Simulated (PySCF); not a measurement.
**IBr (iodine monobromide): levels of theory compared**

Aim: a comparison of 6 runs (HF/STO-3G, HF/3-21G, BLYP/def2-TZVP, SVWN5/def2-TZVP, SCS-MP2/def2-TZVP, CCSD(T)/def2-TZVP) of IBr (iodine monobromide). The job is set up through a Python script.

The results are computed with PySCF 2.14.0.

3 further runs of the same task are left out: 3 set aside as unsound or not needed. Runs told in other sessions of the task aren't counted.

**Experimental background.**

Iodine monobromide is a heteronuclear diatomic interhalogen; the values below refer to the gas-phase molecule.

The equilibrium I–Br distance from microwave spectroscopy is 2.4691 Å [7]. A compiled bond length of 2.485 Å [8] is an older value and is too long for the equilibrium distance.

Compiled values for the dissociation of IBr into iodine and bromine atoms are 41.9 kcal/mol [4] and 1.82 eV [6], which are equal within rounding. The first is listed for 298 K but matches the dissociation energy at 0 K; the bond enthalpy at 298 K is higher by roughly 0.6 kcal/mol. An experimental bond energy of 42.8 kcal/mol is also tabulated [5], 0.9 kcal/mol above the first.

The compiled standard enthalpy of formation of the gas is 9.76 kcal/mol [1], or 40.8 kJ/mol at 298.15 K [3], the same value in different units. At 0 K it is 11.91 ± 0.02 kcal/mol [2]. The two temperatures imply different reference states, since bromine is conventionally liquid at 298 K but solid at 0 K, so the values are not interchangeable.

X-ray absorption was recorded through the ion yield from an effusive jet of IBr, using synchrotron radiation. The pre-edge resonance at the Br K-edge, a transition from Br 1s to the 4pσ* orbital, lies at about 13474 eV, roughly 1 eV higher than in Br₂ and 2 eV lower than in CF₃Br [9]. The I K-edge has its inflection point at about 33165 eV, on an energy scale calibrated at the Xe K-edge; it is broadened by a lifetime width of about 10 eV and by pre-edge resonances [9]. Neither energy is a direct measure of a 1s ionization energy.

Sources

[1] a printed reference work, on standard formation enthalpies of inorganic substances
[2] a printed reference work, on enthalpies of formation of small gas molecules
[3] a printed reference work, on standard thermodynamic properties of inorganic substances
[4] a printed reference work, on bond dissociation energies of gaseous molecules
[5] a printed reference work, on polar covalence and bond energies of gaseous halides
[6] a printed reference work, on electron affinities and diatomic molecule dissociation energies
[7] a printed reference work, on gas-phase molecular structures of inorganic compounds
[8] a printed reference work, on equilibrium geometries of small main-group molecules
[9] "X-ray induced electron and ion fragmentation dynamics in IBr" (2023, arXiv:2302.02495)

This is context; the session makes no direct comparison.

### 1 The molecule

The species is IBr (2 atoms), meant as a singlet with charge 0. As SMILES, `BrI`. The coordinates come from a GFN2-xTB relaxation.

Bond lengths: Br1–I2 2.458 Å.

### 2 A single-point energy at HF/STO-3G (run 1)

The input, run.py:

```python
from pyscf import gto

mol = gto.M(
    atom='''
Br       0.000000       0.000000       0.000000
I        0.000000       0.000000       2.457970
''',
    basis='sto-3g',
    max_memory=1860,
    verbose=3,
    charge=0,
)

hf = mol.RHF()
hf.conv_tol = 1e-10
hf.kernel()
if not hf.converged:
    hf = hf.newton().run(hf.mo_coeff, hf.mo_occ)

e_tot = hf.e_tot
print('E = %.10f Eh' % e_tot)
```

Run with:

```sh
OMP_NUM_THREADS=1 python run.py
```

The log of the run:

```text
converged SCF energy = -9395.3661612684
E = -9395.3661612684 Eh
```

It took 0.97 s on 1 thread of Arm Neoverse V1, shared host; peak memory 0.12 GiB.

### 3 A single-point energy at HF/3-21G (run 2)

The input, input.py:

```python
from pyscf import gto

molecule = gto.M(
    atom='''
Br       0.000000       0.000000       0.000000
I        0.000000       0.000000       2.457970
''',
    basis='3-21g',
    verbose=3,
    charge=0,
    spin=0,
    max_memory=1860,
)

mf = molecule.RHF()
mf.conv_tol = 1e-10
mf.kernel()
if not mf.converged:
    mf = mf.newton().run(mf.mo_coeff, mf.mo_occ)

energy = mf.e_tot
print('E = %.10f Eh' % energy)
```

Run with:

```sh
OMP_NUM_THREADS=1 python input.py
```

The log of the run:

```text
converged SCF energy = -9447.33884037339
E = -9447.3388403734 Eh
```

It took 1 s on 1 thread of Arm Neoverse V1, shared host; peak memory 0.12 GiB.

Runs 3 to 5 aren't shown in full; the table further down has their settings and results.

### 4 The energy at CCSD(T)/def2-TZVP (core potential) (run 6)

The input, calc.py:

```python
from pyscf import gto, scf, cc

mol = gto.M(
    atom='''
Br       0.000000       0.000000       0.000000
I        0.000000       0.000000       2.457970
''',
    charge=0,
    verbose=3,
    ecp={'I': 'def2-svp'},
    spin=0,
    max_memory=1860,
    basis='def2-tzvp',
)

hf = scf.RHF(mol)
hf.conv_tol = 1e-10
hf.kernel()
if not hf.converged:
    hf = hf.newton().run(hf.mo_coeff, hf.mo_occ)

mycc = cc.CCSD(hf, frozen=13)
mycc.kernel()
e_t = mycc.ccsd_t()
e_final = mycc.e_tot + e_t
print('E = %.10f Eh' % e_final)
```

Run with:

```sh
OMP_NUM_THREADS=1 python calc.py
```

The log of the run:

```text
converged SCF energy = -2869.08209673432
E(CCSD) = -2869.826223058508  E_corr = -0.7441263241925427
CCSD(T) correction = -0.0197762386562715
E = -2869.8459992972 Eh
```

Wall time 79 s (1 thread of Arm Neoverse V1, shared host); peak memory 0.61 GiB.

### 5 All runs side by side

| run | level | core potential | integration grid | energy (Eh) | dipole moment (D) of the reference | HOMO energy (eV) | LUMO energy (eV) | wall time |
| --- | --- | --- | --- | --- | --- | --- | --- | --- |
| 1 | HF/STO-3G | – | – | -9395.366161 | 0.20 | -7.78 | 4.07 | 0.97 s |
| 2 | HF/3-21G | – | – | -9447.338840 | 1.02 | -10.20 | -0.13 | 1 s |
| 3 | BLYP/def2-TZVP (core potential) | def2-svp | 5 | -2871.844962 | 0.66 | -6.28 | -4.23 | 11 s |
| 4 | SVWN5/def2-TZVP (core potential) | def2-svp | 5 | -2867.918894 | 0.66 | -6.61 | -4.61 | 7.2 s |
| 5 | SCS-MP2/def2-TZVP (core potential) | def2-svp | – | -2869.771568 | 0.84 | -10.26 | -0.13 | 3.6 s |
| 6 | CCSD(T)/def2-TZVP (core potential) | def2-svp | – | -2869.845999 | 0.84 | -10.26 | -0.13 | 79 s |

### 6 Summary of results

```
                                           quantity           value
                                run 6: total energy  -2869.84600 Eh
        run 6: dipole moment (Hartree–Fock density)          0.84 D
         run 6: HOMO energy (Hartree–Fock orbitals)       -10.26 eV
         run 6: LUMO energy (Hartree–Fock orbitals)        -0.13 eV
       run 6: HOMO–LUMO gap (Hartree–Fock orbitals)        10.13 eV
run 6: correlation energy (13 core orbitals frozen)      -763.9 mEh
                              run 6: (T) correction      -19.78 mEh
                               run 6: T1 diagnostic           0.007
```

What this shows: Over runs 1, 2, 3, 4 the dipole moment (its size) runs from 0.20 D (HF/STO-3G) to 1.02 D (HF/3-21G). Over runs 1, 2, 3, 4 the HOMO–LUMO gap runs from 2.01 eV (SVWN5/def2-TZVP) to 11.85 eV (HF/STO-3G). The two ends differ in method and basis and core potential. Totals of different functionals can't be ranked against each other. Some runs of one species differ in core potentials or relativity; totals across that change don't compare. In run 1 the basis is minimal, so the values are rough. In runs 1, 2 relativity is left out where basis or elements ask for it. All runs together took 1.7 min, the longest 79 s.
